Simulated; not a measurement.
## PtSb (P6_3/mmc): calculation against reference values

What experiment reports for this phase, and the runs try to reproduce:
- lattice constant a: 0.413 nm (hexagonal a; a printed reference work on crystal structures of wurtzite, nickel arsenide, caesium chloride compounds)
- lattice constant c: 0.5472 nm (hexagonal c; a printed reference work on crystal structures of wurtzite, nickel arsenide, caesium chloride compounds)

A 4-atom cell of PtSb started from a crystallographic database, relaxed with r2SCAN in a plane-wave code. It is hexagonal, P6_3/mmc (No. 194); conventional cell a = 4.156 Å, c = 5.583 Å, 20.88 Å³ an atom. Around Sb lie 6 Pt at 2.78 Å; around Pt lie 6 Sb at 2.78 Å and 2 Pt at 2.79 Å. Calculated for a static, non-magnetic cell.

```cif
data_structure
_symmetry_space_group_name_H-M 'P 1'
_symmetry_Int_Tables_number 1
_cell_length_a 4.1561
_cell_length_b 4.1561
_cell_length_c 5.5828
_cell_angle_alpha 90.000
_cell_angle_beta 90.000
_cell_angle_gamma 120.000
_cell_volume 83.51
loop_
_atom_site_label
_atom_site_type_symbol
_atom_site_fract_x
_atom_site_fract_y
_atom_site_fract_z
_atom_site_occupancy
Sb1 Sb 0.33333 0.66667 0.25000 1
Sb2 Sb 0.66667 0.33333 0.75000 1
Pt1 Pt 0.00000 0.00000 0.00000 1
Pt2 Pt 0.00000 0.00000 0.50000 1
```

Calculated gaps on this cell:
```
 level   k mesh             gap (eV)  edges  least direct gap (eV)
   PBE  12×12×6  none (overlap 4.02)      –                   0.00
r2SCAN  12×12×6  none (overlap 4.25)      –                   0.00
```

Calculation and measurement side by side:
- Lattice constant a, measured 4.13 Å: PBE 4.194 (+1.6 %), r2SCAN 4.156 (+0.6 %).
- Lattice constant c, measured 5.472 Å: PBE 5.622 (+2.7 %), r2SCAN 5.583 (+2.0 %).
The calculated lattice is static; the measured one holds thermal expansion and zero-point motion. Reports marked as nanostructured, strained, doped, implanted or mixed samples, and transport gaps, were set aside.

No spin-orbit coupling is included; it can move band edges with weight on the heavy atoms by tenths of an eV.

Overlapping bands make a metal at that level, for which these meshes are coarse; small forces, stresses and energy differences are uncertain.

Wall time of the runs with 4 atoms in the input: PBE relaxation, 12 s; PBE band structure, 13 s; r2SCAN single point, 21 s; r2SCAN relaxation, 25 s. They ran on 2 threads (processor not recorded). Launch command: `dft run input.yaml --threads 2 --pin off --max-ram 2211MiB --backend cpu --events-out ev --progress --plain --runs-dir out`. This isn't a like-for-like benchmark. The program was a development build.
